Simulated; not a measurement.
# SrCl2: lattice vibrations and screening

This session takes SrCl2 and sets out to relax the cell, tighten the relaxation for response calculations and get the zone-centre modes.

Method: DFT PBEsol, scalar-relativistic, plane waves, PAW.

**Experimental background.**

From a printed reference work, data compilation, for a bulk crystal of SrCl2: infrared line 147 cm⁻¹.

The results are compared with them further down.

### Step 1. Starting point

Symmetry: Fm-3m, No. 225, cubic system. The conventional cell has a = 6.977 Å, b = 6.977 Å, c = 6.977 Å, α = 90.00°, β = 90.00°, γ = 90.00°. Sr (site symmetry m-3m) is surrounded by 8 Cl at 3.02 Å. Around Cl (site symmetry -43m) lie 4 Sr at 3.02 Å.

As a file:

```xyz
3
Lattice="0.0000 3.4884 3.4884 3.4884 0.0000 3.4884 3.4884 3.4884 0.0000" Properties=species:S:1:pos:R:3 pbc="T T T"
Sr    0.0000    0.0000    0.0000
Cl    1.7442    1.7442    1.7442
Cl    5.2325    5.2325    5.2325
```

The structure comes from the Crystallography Open Database.

### Step 2. A first look at the start

input.yaml reads:

```yaml
crystal:
  lattice:
    - [0.0, 3.48835, 3.48835]
    - [3.48835, 0.0, 3.48835]
    - [3.48835, 3.48835, 0.0]
  atoms:
    - { symbol: Sr, position: [0.0, 0.0, 0.0] }
    - { symbol: Cl, position: [0.25, 0.25, 0.25] }
    - { symbol: Cl, position: [0.75, 0.75, 0.75] }
basis:
  ecutwfc: 420
kpoints:
  mp_grid: { grid: [4, 4, 4] }
hamiltonian:
  xc: pbesol
scf:
  occupations: { method: gaussian, width: 0.1 }
output:
  forces: true
  stress: true
  eigenvalues: true
```

Run with:

```sh
$ dft run input.yaml --threads 2 --pin off --max-ram 5120MiB --backend cpu --events-out ev --progress --plain --runs-dir out
```

Log (excerpt; [...] marks lines left out):

```text
Warning: RAYON_NUM_THREADS=2 ignored (pool sized by the plan → 2); use --threads N
[...]
Pseudopotentials: kind: paw
Pseudopotential: Sr, paw, valence charge 10, recommended cutoff 420 eV (normal), Sr.paw
Pseudopotential: Cl, paw, valence charge 7, recommended cutoff 420 eV (normal), Cl.paw
Functional definition: PBEsol
[...]
Crystal: 3 atoms, lattice volume = 84.897 Å³
Basis set: ecut = 420 eV, 1639 PW (Γ), exchange–correlation on 72×72×72 points (8 copies of the dense FFT grid, shifted against one another)
Bands: 16, of which v1, the nominal top of the filled ones, is band 12 counted from 1 (11 counted from 0)
Symmetry: 48 space group operations
Space group: Fm-3m (ITA 225), of the structure as read, at distance tolerance 4.4e-5 Å
k-points: 8 of 64
[...]
SCF iter   1: F=—  HF=-5621.362976 eV  |F-HF|=—  |Δ(HF+E_count)|=         —  Δρ=3.91e-3  dr2=1.93e-2  ethr=1.77e-3  ⟨swp⟩=9.1  Hψ=886  notcnv=0
[...]
SCF iter   6: F=-5621.359043 eV  HF=-5621.359043 eV  |F-HF|=5.28e-9  |Δ(HF+E_count)|=   3.72e-7  Δρ=1.08e-6  dr2=8.93e-10  ethr=4.17e-10  ⟨swp⟩=7.5  Hψ=677  notcnv=0
[...]
SCF converged after 6 iterations
Free energy (F): -5621.359043 eV
[...]
E sigma→0 (E₀):  -5621.359043 eV
Fermi energy:    5.598372 eV
[...]
--- Forces (eV/Å), atoms counted from 1 ---
  atom   1  Sr    -0.00000000     0.00000000     0.00000000
  atom   2  Cl    -0.00000000     0.00000000     0.00000000
  atom   3  Cl     0.00000000    -0.00000000     0.00000000
[...]
--- Stress (GPa, compression-positive) ---
       -1.057079       0.000000       0.000000
       -0.000000      -1.057079      -0.000000
        0.000000      -0.000000      -1.057079
  P = ⅓ Tr σ = -1.0571 GPa (-10.571 kbar)
--- Band table (eV; the first three rows and the last of 8) ---
  k-point 0: bands = ["-29.7220", "-11.7399", "-11.7399", "-11.7399", "-10.2642", "-9.3991", "0.8660", "0.8660", "0.8660", "2.6854", "2.6854", "2.6854", "8.1688", "9.0038", "9.0038", "11.8356"]
[...]
```

Run time: 5.4 s. Hardware: 2 threads of Intel Xeon Platinum 8259CL at 2.50GHz (Skylake/Cascade Lake), shared host; peak memory 0.37 GiB.

From the probe: pressure -1.1 GPa, largest force 0.00 eV/Å, gap on this mesh 5.14 eV. By this gap the next run takes a mesh of 6×6×6 and a smearing of 0.02 eV.

### Step 3. Full relaxation

Edit input.yaml of step 2 so:

```diff
@@ -12,3 +12,3 @@
 kpoints:
-  mp_grid: { grid: [4, 4, 4] }
+  mp_grid: { grid: [6, 6, 6] }
 hamiltonian:
@@ -16,3 +16,3 @@
 scf:
-  occupations: { method: gaussian, width: 0.1 }
+  occupations: { method: gaussian, width: 0.02 }
 output:
@@ -21 +21,6 @@
   eigenvalues: true
+relax:
+  adjacent_minimum: "off"
+  f_tol: 0.005
+  max_steps: 80
+  cell: { stress_tol: 0.05 }
```

Run with:

```sh
$ dft run input.yaml --threads 2 --pin off --max-ram 5120MiB --backend cpu --events-out ev --progress --plain --runs-dir out
```

Log:

```text
Warning: RAYON_NUM_THREADS=2 ignored (pool sized by the plan → 2); use --threads N
Engine: dft, x86_64-unknown-linux-gnu
[... 4 set-up lines as earlier in the session ...]
  exchange = pbesol_x
  correlation = pbesol_c
Crystal: 3 atoms, lattice volume = 84.897 Å³
Basis set: ecut = 420 eV, 1639 PW (Γ), exchange–correlation on 72×72×72 points (8 copies of the dense FFT grid, shifted against one another)
Bands: 16, of which v1, the nominal top of the filled ones, is band 12 counted from 1 (11 counted from 0)
[... 2 set-up lines as earlier in the session ...]
k-points: 16 of 216
Non-local potential: Sr, projectors of the file, l = 0: 3, l = 1: 2, l = 2: 2
Non-local potential: Cl, projectors of the file, l = 0: 2, l = 1: 2, l = 2: 2
PAW form: soft (Blöchl's): semilocal exchange-correlation on the pseudo side does not see the compensation charge
PAW frozen core: Sr, regenerated for the run's functional, and the local potential with it (the file was generated under x = pbe(κ = 0.804, μ = 0.2195149727645171), c = pbe(β = 0.06672455060314922))
PAW frozen core: Cl, regenerated for the run's functional, and the local potential with it (the file was generated under x = pbe(κ = 0.804, μ = 0.2195149727645171), c = pbe(β = 0.06672455060314922))
PAW one-centre angular grid: Sr, 110 points (default); XC on 64 Gauss nodes
PAW one-centre angular grid: Cl, 110 points (default); XC on 64 Gauss nodes
Initial density: superposition of atomic densities (neutral atoms: chi_scale 0, normalization atom), corrected by the library's trained network
Initial wavefunctions: pseudopotential atomic-orbital guess
Functional: x = pbesol(κ = 0.804, μ = 0.12345679012345678), c = pbesol(β = 0.046)
SCF iter   1: F=—  HF=-5621.363230 eV  |F-HF|=—  |Δ(HF+E_count)|=         —  Δρ=3.94e-3  dr2=1.95e-2  ethr=1.77e-3  ⟨swp⟩=9.2  Hψ=1874  notcnv=0
preconditioner: auto → none  [insulator: Δε(μ)=5.078 eV  Ē_g=13.909 eV  σ=0.020 eV  W_gap=1.00  n_scr=14 (ndim 8)  ℏωp=18.9 eV  f_vac=0.093  D(μ)=0.00/eV (n_scr^D=0)  ε∞_Penn≈2.8]
SCF iter   2: F=—  HF=-5621.359000 eV  |F-HF|=—  |Δ(HF+E_count)|=   4.23e-3  Δρ=1.17e-3  dr2=6.70e-4  ethr=8.14e-5  ⟨swp⟩=3.0  Hψ=611  notcnv=0
SCF iter   3: F=—  HF=-5621.359042 eV  |F-HF|=—  |Δ(HF+E_count)|=   4.13e-5  Δρ=5.10e-4  dr2=1.20e-4  ethr=2.79e-6  ⟨swp⟩=2.9  Hψ=465  notcnv=0
SCF iter   4: F=—  HF=-5621.359106 eV  |F-HF|=—  |Δ(HF+E_count)|=   6.47e-5  Δρ=1.22e-4  dr2=7.35e-6  ethr=5.01e-7  ⟨swp⟩=2.1  Hψ=372  notcnv=0
SCF iter   5: F=—  HF=-5621.359118 eV  |F-HF|=—  |Δ(HF+E_count)|=   1.19e-5  Δρ=1.47e-5  dr2=1.05e-7  ethr=3.06e-8  ⟨swp⟩=2.9  Hψ=472  notcnv=0
SCF iter   6: F=-5621.359118 eV  HF=-5621.359118 eV  |F-HF|=1.26e-9  |Δ(HF+E_count)|=   3.53e-7  Δρ=1.59e-6  dr2=3.29e-9  ethr=4.17e-10  ⟨swp⟩=6.8  Hψ=1294  notcnv=0
SCF 1 converged in 6 iterations: F = -5621.359118 eV  dr2 = 3.29e-9
relax step   1: F+E_penalty+E_count = -5621.35911842 eV  Δ(F+E_penalty+E_count) = +0.000e0 eV  max|allowed force component| = 5.782e-19 eV/Å  Δτ_max = 0.0000 Å  P = -1.057 GPa  Ω = 84.897 Å³  (6 SCF iters, dr2 threshold 1.00e-7 eV, accepted)
Crystal: 3 atoms, lattice volume = 82.508 Å³
Initial density: handed on by an earlier stage of this run
Initial wavefunctions: those handed on with the density
iter 1 solved again at ethr=1.06e-5 eV; its pass at ethr=3.10e-3 eV (dr2=2.55e-3 eV) is discarded
SCF iter   1: F=—  HF=-5621.368535 eV  |F-HF|=—  |Δ(HF+E_count)|=         —  Δρ=1.06e-3  dr2=2.65e-3  ethr=1.06e-5  ⟨swp⟩=1.2  Hψ=1767  notcnv=0
preconditioner: auto → none  [insulator: Δε(μ)=5.208 eV  Ē_g=14.011 eV  σ=0.020 eV  W_gap=1.00  n_scr=14 (ndim 8)  ℏωp=19.2 eV  f_vac=0.075  D(μ)=0.00/eV (n_scr^D=0)  ε∞_Penn≈2.9]
SCF iter   2: F=—  HF=-5621.367567 eV  |F-HF|=—  |Δ(HF+E_count)|=   9.68e-4  Δρ=5.37e-4  dr2=3.02e-4  ethr=1.06e-5  ⟨swp⟩=2.9  Hψ=513  notcnv=0
SCF iter   3: F=—  HF=-5621.367535 eV  |F-HF|=—  |Δ(HF+E_count)|=   3.24e-5  Δρ=1.78e-4  dr2=3.31e-5  ethr=1.26e-6  ⟨swp⟩=2.1  Hψ=363  notcnv=0
SCF iter   4: F=—  HF=-5621.367553 eV  |F-HF|=—  |Δ(HF+E_count)|=   1.79e-5  Δρ=3.61e-5  dr2=1.06e-6  ethr=1.38e-7  ⟨swp⟩=2.8  Hψ=484  notcnv=0
SCF iter   5: F=-5621.367554 eV  HF=-5621.367554 eV  |F-HF|=1.24e-7  |Δ(HF+E_count)|=   1.36e-6  Δρ=8.66e-6  dr2=5.01e-8  ethr=1.25e-9  ⟨swp⟩=7.1  Hψ=1372  notcnv=0
SCF 2 converged in 5 iterations: F = -5621.367554 eV  dr2 = 5.01e-8
relax step   2: F+E_penalty+E_count = -5621.36755402 eV  Δ(F+E_penalty+E_count) = -8.436e-3 eV  max|allowed force component| = 8.384e-18 eV/Å  Δτ_max = 0.0000 Å  P = -0.043 GPa  Ω = 82.508 Å³  energy of the carried Pulay correction = +2.345e-5 eV  (5 SCF iters, dr2 threshold 3.00e-7 eV, accepted)
Initial wavefunctions: pseudopotential atomic-orbital guess (no wavefunctions were taken with the density)
iter 1 solved again at ethr=8.17e-8 eV; its pass at ethr=3.10e-3 eV (dr2=1.96e-5 eV) is discarded
SCF iter   1: F=—  HF=-5621.367519 eV  |F-HF|=—  |Δ(HF+E_count)|=         —  Δρ=1.24e-5  dr2=5.87e-8  ethr=8.17e-8  ⟨swp⟩=4.4  Hψ=2817  notcnv=0
preconditioner: auto → none  [insulator: Δε(μ)=5.248 eV  Ē_g=14.031 eV  σ=0.020 eV  W_gap=1.00  n_scr=14 (ndim 8)  ℏωp=19.2 eV  f_vac=0.082  D(μ)=0.00/eV (n_scr^D=0)  ε∞_Penn≈2.9]
SCF iter   2: F=—  HF=-5621.367531 eV  |F-HF|=—  |Δ(HF+E_count)|=   1.20e-5  Δρ=6.14e-6  dr2=1.80e-8  ethr=2.45e-10  ⟨swp⟩=2.7  Hψ=466  notcnv=0
SCF iter   3: F=—  HF=-5621.367531 eV  |F-HF|=—  |Δ(HF+E_count)|=   5.31e-8  Δρ=1.12e-6  dr2=1.55e-9  ethr=7.49e-11  ⟨swp⟩=2.3  Hψ=412  notcnv=0
SCF iter   4: F=—  HF=-5621.367531 eV  |F-HF|=—  |Δ(HF+E_count)|=  3.70e-10  Δρ=3.18e-7  dr2=4.24e-11  ethr=6.44e-12  ⟨swp⟩=2.1  Hψ=373  notcnv=0
SCF iter   5: F=-5621.367531 eV  HF=-5621.367531 eV  |F-HF|=9.09e-13  |Δ(HF+E_count)|=  8.82e-11  Δρ=4.97e-8  dr2=2.82e-12  ethr=1.00e-12  ⟨swp⟩=7.4  Hψ=1406  notcnv=0
SCF 3 converged in 5 iterations: F = -5621.367531 eV  dr2 = 2.82e-12
relax step   3: F+E_penalty+E_count = -5621.36753120 eV  Δ(F+E_penalty+E_count) = +2.282e-5 eV  max|allowed force component| = 8.384e-18 eV/Å  Δτ_max = 0.0000 Å  P = -0.044 GPa  Ω = 82.508 Å³  stress off target by 4.40e-2 GPa  SCF on the basis re-selected at this cell (its energy is not comparable with the rows above)  (5 SCF iters)
basis re-selected at this cell: Δ(F+E_penalty+E_count) = +2.282e-5 eV, ΔP = -0.001 GPa vs the last step (what re-selecting the basis moved, of the pressure what is left beyond the Pulay correction that the steps carried, after the strain that the cell walked since its last selection, with what the two solves' SCF thresholds leave and, on support functions, any second-order correction that the steps lacked; it is no measure of the basis error at this ecutwfc). This SCF's stress stands 4.40e-2 GPa from its target on what of the cell is left free (relax.cell.stress_tol is 5.00e-2 GPa) and its largest allowed force component is 8.38e-18 eV/Å (relax.f_tol is 5.00e-3 eV/Å): within both
SCF converged after 5 iterations
Free energy (F): -5621.367531 eV
Harris-Foulkes:  -5621.367531 eV  (|F-HF|=9.09e-13)
Internal energy: -5621.367531 eV  (E = F + TS)
E sigma→0 (E₀):  -5621.367531 eV
Fermi energy:    5.925120 eV
--- Per-component energies (eV) ---
  E_band       = -142.172618
  E_kinetic    = 567.911826
  E_local      = -1164.522859  (includes V_loc(G=0)·N_el)
  E_nonlocal   = 261.151805
  E_hartree    = 317.687737
  E_xc         = -384.684553
  E_vxc        = -405.688874  (∫ρ·V_xc dr)
  E_paw        = -3928.211570  (= ΣΔE_a)
  E_vpaw       = -36.400145  (= ΣTr[D̂ρ^β])
  E_aug_tail   = 0.000188  (compensation charges beyond the density's cutoff)
  E_ewald      = -1290.991316
  E_core_change = 0.291212  (= ΣΔE_core)
  E_smearing   = -0.000000  (= −TS)
  E_closure    = -0.000000  (closes the sum)
  Σ components = -5621.367531   (vs F -5621.367531, Δ=0.00e0)
--- Forces (eV/Å), atoms counted from 1 ---
  atom   1  Sr    -0.00000000     0.00000000    -0.00000000
  atom   2  Cl    -0.00000000    -0.00000000    -0.00000000
  atom   3  Cl     0.00000000     0.00000000     0.00000000
  max |Σ_I F_I| component: 1.73e-18 eV/Å
--- Stress (GPa, compression-positive) ---
       -0.044047      -0.000000      -0.000000
       -0.000000      -0.044047      -0.000000
       -0.000000      -0.000000      -0.044047
  P = ⅓ Tr σ = -0.0440 GPa (-0.440 kbar)
--- Band table (eV; the first three rows and the last of 16) ---
  k-point 0: bands = ["-29.3550", "-11.3868", "-11.3868", "-11.3868", "-10.0802", "-9.1545", "1.0391", "1.0391", "1.0391", "2.9492", "2.9492", "2.9492", "8.5493", "9.2610", "9.2610", "12.1530"]
  k-point 1: bands = ["-29.3540", "-11.5063", "-11.3911", "-11.3911", "-9.8942", "-9.2154", "1.1467", "1.1467", "1.2410", "2.6153", "2.7884", "2.7884", "9.1628", "9.4912", "9.4912", "11.2242"]
  k-point 2: bands = ["-29.3520", "-11.6805", "-11.3995", "-11.3995", "-9.6641", "-9.2484", "1.4163", "1.4163", "1.6235", "2.0606", "2.4380", "2.4380", "9.8429", "9.8429", "10.0488", "11.2960"]
  k-point 15: bands = ["-29.3497", "-11.7378", "-11.5401", "-11.4276", "-9.3974", "-9.2477", "0.5632", "1.0871", "1.6594", "2.4205", "2.9359", "3.2258", "9.1328", "10.3725", "10.5161", "10.6987"]
--- Relaxed structure (2 steps of the walk, 2 accepted, 1 SCFs on fresh bases) ---
  F+E_penalty+E_count = -5621.36753120 eV   max|allowed force component| = 8.384e-18 eV/Å   (the final SCF, on the basis selected at the relaxed cell)
  cell:  # Å, volume = 82.5078 Å³
    - [-3.057223219737354e-34, 3.455320749306918, 3.455320749306918]
    - [3.455320749306918, -1.5286116098686772e-34, 3.455320749306918]
    - [3.455320749306918, 3.455320749306918, -3.566760423026913e-34]
  atoms:
    - { symbol: Sr, position: [3.941404928050349e-34, -3.726698044810252e-34, -2.499801569152556e-34] }
    - { symbol: Cl, position: [0.25, 0.25, 0.25] }
    - { symbol: Cl, position: [0.75, 0.75, 0.75] }
```

It took 3.8 s on 2 threads of Intel Xeon Platinum 8259CL at 2.50GHz (Skylake/Cascade Lake), shared host; peak memory 0.4 GiB.

Step by step:

| step | E - E(step 1) (eV/cell) | largest force component (eV/Å) | pressure (GPa) | volume (Å³) |
| --- | --- | --- | --- | --- |
| 1 | 0.0000 | 0.0000 | -1.06 | 84.90 |
| 2 | -0.0084 | 0.0000 | -0.04 | 82.51 |
| 3 | -0.0084 | 0.0000 | -0.04 | 82.51 |

Step 1 is the start. Step 3 repeats the geometry before it on a plane-wave basis chosen anew for that cell, so its energy need not be comparable with the rows above.

Lengths and angles in the start's conventional setting:

|  | before | after | change |
| --- | --- | --- | --- |
| a (Å) | 6.977 | 6.911 | -0.9 % |
| b (Å) | 6.977 | 6.911 | -0.9 % |
| c (Å) | 6.977 | 6.911 | -0.9 % |
| volume (Å³/atom) | 28.30 | 27.50 | -2.8 % |
| shortest distance (Å) | 3.021 | 2.992 | -0.9 % |
| space group (0.01 Å) | Fm-3m | Fm-3m | same |

Forces and stress were held to the start's 48 operations: a distortion of lower symmetry was not tested.

### Step 4. Relaxing to 0.001 eV/Å

Response runs need a geometry at rest under their own mesh and occupations; hence this stricter relaxation.

input.yaml reads:

```yaml
crystal:
  lattice:
    - [0.0, 3.4553207493, 3.4553207493]
    - [3.4553207493, 0.0, 3.4553207493]
    - [3.4553207493, 3.4553207493, 0.0]
  atoms:
    - { symbol: Sr, position: [0.0, 0.0, 0.0] }
    - { symbol: Cl, position: [0.25, 0.25, 0.25] }
    - { symbol: Cl, position: [0.75, 0.75, 0.75] }
basis:
  ecutwfc: 420
kpoints:
  mp_grid: { grid: [6, 6, 6] }
hamiltonian:
  xc: pbesol
scf:
  occupations: { method: fixed }
output:
  forces: true
  stress: true
  eigenvalues: true
relax:
  adjacent_minimum: "off"
  f_tol: 0.001
  max_steps: 60
  cell: { stress_tol: 0.01 }
```

Run with:

```sh
$ dft run input.yaml --threads 2 --pin off --max-ram 5120MiB --backend cpu --events-out ev --progress --plain --runs-dir out
```

Log (excerpt; [...] marks lines left out):

```text
Warning: RAYON_NUM_THREADS=2 ignored (pool sized by the plan → 2); use --threads N
[...]
[... 4 set-up lines as earlier in the session ...]
[...]
Crystal: 3 atoms, lattice volume = 82.508 Å³
Basis set: ecut = 420 eV, 1639 PW (Γ), exchange–correlation on 72×72×72 points (8 copies of the dense FFT grid, shifted against one another)
Bands: 16, of which v1, the nominal top of the filled ones, is band 12 counted from 1 (11 counted from 0)
[... 2 set-up lines as earlier in the session ...]
k-points: 16 of 216
[...]
SCF iter   1: F=—  HF=-5621.371991 eV  |F-HF|=—  |Δ(HF+E_count)|=         —  Δρ=4.00e-3  dr2=1.94e-2  ethr=1.77e-3  ⟨swp⟩=6.4  Hψ=1545  notcnv=0  defer=21
[...]
       -0.000000      -0.000000       0.000374
  P = ⅓ Tr σ = 0.0004 GPa (0.004 kbar)
--- Band table (eV; the first three rows and the last of 16) ---
  k-point 0: bands = ["-29.3399", "-11.3723", "-11.3723", "-11.3723", "-10.0725", "-9.1443", "1.0463", "1.0463", "1.0463", "2.9602", "2.9602", "2.9602", "8.5651", "9.2716", "9.2716", "12.1662"]
[...]
--- Relaxed structure (2 steps of the walk, 2 accepted, 1 SCFs on fresh bases) ---
  F+E_penalty+E_count = -5621.36754521 eV   max|allowed force component| = 8.770e-18 eV/Å   (the final SCF, on the basis selected at the relaxed cell)
  cell:  # Å, volume = 82.4114 Å³
    - [-6.369215041119487e-36, 3.453974032746106, 3.453974032746106]
    - [3.453974032746106, 1.2738430082238974e-35, 3.453974032746106]
    - [3.453974032746106, 3.453974032746106, 5.732293537007537e-35]
  atoms:
    - { symbol: Sr, position: [1.3160383422683796e-35, -1.664401432868833e-35, -6.967261812009069e-36] }
    - { symbol: Cl, position: [0.25000000000000006, 0.25000000000000006, 0.25000000000000006] }
    - { symbol: Cl, position: [0.7500000000000001, 0.7500000000000001, 0.7500000000000001] }
```

Wall time 8.9 s (2 threads of Intel Xeon Platinum 8259CL at 2.50GHz (Skylake/Cascade Lake), shared host); peak memory 0.4 GiB.

Relaxation path:

```csv
step,E - E(step 1) (eV/cell),largest force component (eV/Å),pressure (GPa),volume (Å³)
1,0.0000,0.0000,-0.04,82.51
2,0.0000,0.0000,0.00,82.41
3,0.0000,0.0000,0.00,82.41
```

Step 1 is the start. Step 3 repeats the geometry before it on a plane-wave basis chosen anew for that cell, so its energy need not be comparable with the rows above.

Lengths and angles in the start's conventional setting:

|  | before | after | change |
| --- | --- | --- | --- |
| a (Å) | 6.911 | 6.908 | 0.0 % |
| b (Å) | 6.911 | 6.908 | 0.0 % |
| c (Å) | 6.911 | 6.908 | 0.0 % |
| volume (Å³/atom) | 27.50 | 27.47 | -0.1 % |
| shortest distance (Å) | 2.992 | 2.991 | 0.0 % |
| space group (0.01 Å) | Fm-3m | Fm-3m | same |

The run keeps the 48 symmetry operations of the start, so it could not have lowered the symmetry.

(Continued in part 2 of 2.)
